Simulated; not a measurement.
**TiO2: energy landscapes**

The task, for TiO2: break the symmetry and see whether a relaxation comes back and disturb the structure and relax it again.

Computed with an electronic-structure code (DFT r2SCAN, scalar-relativistic, plane waves, PAW, unless a step's input says otherwise).

1 further run of the same task is left out (set aside as unsound or not needed).

**What is known from experiment.**

**Q: What are the cell and the bond lengths?**

A: Anatase is tetragonal, space group I4₁/amd, with compiled cell edges a = 3.7842 Å and c = 9.5146 Å [6]. A compiled EXAFS result, taken at the Ti K edge, puts the six nearest oxygens at an average of 1.97 Å from titanium [7]; the shell in fact consists of four shorter and two slightly longer bonds. The handbook density of 3.84 g/cm³ [8] is a little over 1% below what this cell implies for stoichiometric TiO₂. The density therefore suits a rough check only.

**Q: Where does direct optical absorption set in?**

A: Ellipsometry at 20 K on an undoped single crystal shows a sharp peak at 3.79 eV for light polarized perpendicular to c, with an Urbach tail below it, and a broader feature at 4.61 eV [5]. For light polarized along c the peak is at 4.13 eV [5]. The 3.79 and 4.13 eV peaks stay in place in a crystal n-doped to 2 × 10¹⁹ cm⁻³ [5]. The source reports strongly bound excitons in anatase [5], so the 3.79 eV peak is not the direct quasiparticle gap, which lies higher by roughly 0.2 eV. The smallest gap is indirect and lies below the peak.

**Q: Where are the Raman lines?**

A: In a commercial powder with crystallites of about 200 nm, excited at 514.5 nm, the Eg modes are at 143.0 (at 298 K), 197.8 and 638.4 cm⁻¹, and the lower B1g mode is at 394.8 cm⁻¹, all at room temperature and within ±0.6 cm⁻¹ [2]. A single position, 516.1 cm⁻¹, is given for both A1g and the upper B1g mode [2], so it cannot test the splitting between them.

**Q: How do the infrared modes respond to strain?**

A: Single-crystal values quoted from earlier work put the two transverse Eu modes at 262.0 and 435 cm⁻¹, and the A2u mode at 367 cm⁻¹ [9]. Epitaxial films on (110) NdGaO₃, stretched in the plane and compressed along c, have lower Eu frequencies at room temperature. In a 20 nm film strained by 1.67% along a and 1.44% along b, the lower mode is at 242.7 or 244.6 cm⁻¹, depending on polarization, and the upper one at 425.8 or 424.9 cm⁻¹ [9]. In films of 80 and 100 nm, with strains of 0.8% or less, the lower mode lies between 252.8 and 257.3 cm⁻¹ [9]. The source regards the shifts in these two films as equal within error, and argues from the small Eu shifts that a dramatic softening of the A2u mode is unlikely [9].

**Q: What is its thermochemistry at room temperature?**

A: Compiled values give an enthalpy of formation from the elements of −224.6 kcal/mol at 298.15 K [1], a standard entropy of 49.9 J/(mol K) at 298 K [3] and a heat capacity Cp of 55.3 J/(mol K) at 298.15 K [4]. The enthalpy is too coarse a test for the energy difference between anatase and rutile, which is only a few kJ/mol.

Sources

[1] a printed reference work, on thermochemical properties of inorganic elements and compounds
[2] "Contactless Temperature Sensing at the Microscale Based on Titanium Dioxide Raman Thermometry" (2021, doi:10.3390/bios11040102)
[3] a printed reference work, on thermochemistry of titanium hydride, halides, oxides, carbide, nitride
[4] a printed reference work, on heat capacities of inorganic compounds
[5] "Strongly bound excitons in anatase TiO2 single crystals and nanoparticles" (2016, arXiv:1601.01244)
[6] a printed reference work, on octahedral connectivity and titanium dioxide polymorph structures
[7] a printed reference work, on structure of silica sonogels and aerogels
[8] a printed reference work, on physical properties and thermochemistry of common oxides
[9] "No clear evidence of ferroelectric order in tensile-strained anatase-TiO2 thin films grown on (110) NdGaO3 substrates" (2016, arXiv:1602.02571)

This is context; the session makes no direct comparison.

### Step 1. Starting point

The structure is tetragonal, space group I4_1/amd (No. 141). Conventional cell: a = 3.778 Å, b = 3.778 Å, c = 9.583 Å, α = 90.00°, β = 90.00°, γ = 90.00°. Ti (site symmetry -4m2) is surrounded by 6 O at 1.93 to 1.99 Å. O (site symmetry 2mm) has 3 Ti at 1.93 to 1.99 Å as nearest neighbours.

As a file:

```
Ti O
1.0
    -1.88897    1.88897    4.79140
     1.88897   -1.88897    4.79140
     1.88897    1.88897   -4.79140
Ti O
2 4
Direct
  0.00000 0.00000 0.00000
  0.75000 0.25000 0.50000
  0.20730 0.20730 0.00000
  0.95730 0.45730 0.50000
  0.54270 0.04270 0.50000
  0.79270 0.79270 0.00000
```

It is the result of an earlier relaxation at this level (volume 11.40 Å³/atom; gap on the mesh: 2.57 eV).

### Step 2. The reference cell

Reference values: F = -7292.6632 eV; pressure 0.00 GPa; largest force 0.003 eV/Å; gap on the mesh 2.57 eV. It was computed beforehand with the settings of the runs below.

### Step 3. The disturbance

All atoms moved at random, sigma 0.15 Å a component. Displacements in the unstrained cell, with the mean shift removed:

```
atom  ux (Å)  uy (Å)  uz (Å)
 Ti1   0.340   0.012   0.025
 Ti2  -0.213  -0.054   0.212
  O3  -0.195   0.164  -0.016
  O4  -0.005   0.028  -0.154
  O5  -0.043  -0.156   0.047
  O6   0.117   0.005  -0.115
```

### Step 4. The disturbed cell, one point

input.yaml reads:

```yaml
crystal:
  lattice:
    - [-1.8889722088, 1.8889722088, 4.7913989332]
    - [1.8889722088, -1.8889722088, 4.7913989332]
    - [1.8889722088, 1.8889722088, -4.7913989332]
  atoms:
    - { symbol: Ti, position: [0.0059090489, 0.0925905147, 0.0931773116] }
    - { symbol: Ti, position: [0.7579376326, 0.2156772435, 0.4293240632] }
    - { symbol: O, position: [0.2490449984, 0.1541138157, -0.0081617454] }
    - { symbol: O, position: [0.9485837439, 0.439781165, 0.5059591204] }
    - { symbol: O, position: [0.5064057287, 0.0362993459, 0.447434632] }
    - { symbol: O, position: [0.7821188476, 0.8115379153, 0.0322666181] }
basis:
  ecutwfc: 500
kpoints:
  mp_grid: { grid: [8, 8, 8] }
hamiltonian:
  xc: r2scan
scf:
  occupations: { method: gaussian, width: 0.05 }
output:
  forces: true
  stress: true
  eigenvalues: true
```

Command:

```bash
$ dft run input.yaml --threads 2 --pin off --max-ram 5120MiB --backend cpu --events-out ev --progress --plain --runs-dir out
```

Output, cut to the lines that bear on the results:

```text
Warning: RAYON_NUM_THREADS=2 ignored (pool sized by the plan → 2); use --threads N
[...]
Pseudopotentials: kind: paw
Pseudopotential: Ti, paw, valence charge 12, recommended cutoff 500 eV (meta_gga), Ti.paw
Pseudopotential: O, paw, valence charge 6, recommended cutoff 500 eV (meta_gga), O.paw
Functional definition: r2SCAN
[...]
Crystal: 6 atoms, lattice volume = 68.387 Å³
Basis set: ecut = 500 eV, 1693 PW (Γ), FFT grids on a1+a3, a2+a3, a3, exchange–correlation on 120×120×180 points (64 copies of the dense FFT grid, shifted against one another)
Bands: 30, of which v1, the nominal top of the filled ones, is band 24 counted from 1 (23 counted from 0)
Symmetry: 1 space group operations
[...]
SCF converged after 10 iterations
Free energy (F): -7288.635968 eV
[...]
E sigma→0 (E₀):  -7288.635968 eV
Fermi energy:    8.591413 eV
[...]
--- Forces (eV/Å), atoms counted from 1 ---
  atom   1  Ti    -7.67632641     0.12446672     4.24804684
  atom   2  Ti     7.74174341     1.19051324   -11.84951536
  atom   3  O      1.48932718    -4.96007654     0.31803383
  atom   4  O      6.26277558    -0.00494077     7.38383569
  atom   5  O      1.15454233     2.90518337    -2.24823786
  atom   6  O     -8.97204001     0.74482347     2.14792078
[...]
--- Stress (GPa, compression-positive) ---
       58.476439      -0.781389     -10.009876
       -0.781385       0.802142      -2.373441
      -10.009862      -2.373453      40.377643
  P = ⅓ Tr σ = 33.2187 GPa (332.187 kbar)
--- Band table (eV; the first three rows and the last of 260) ---
[... band rows left out ...]
[...]
```

Wall time 1.8 min (2 threads of Intel Xeon at 2.50GHz (Skylake/Cascade Lake), shared host); peak memory 0.85 GiB.

(Part 1 of 3 ends here.)
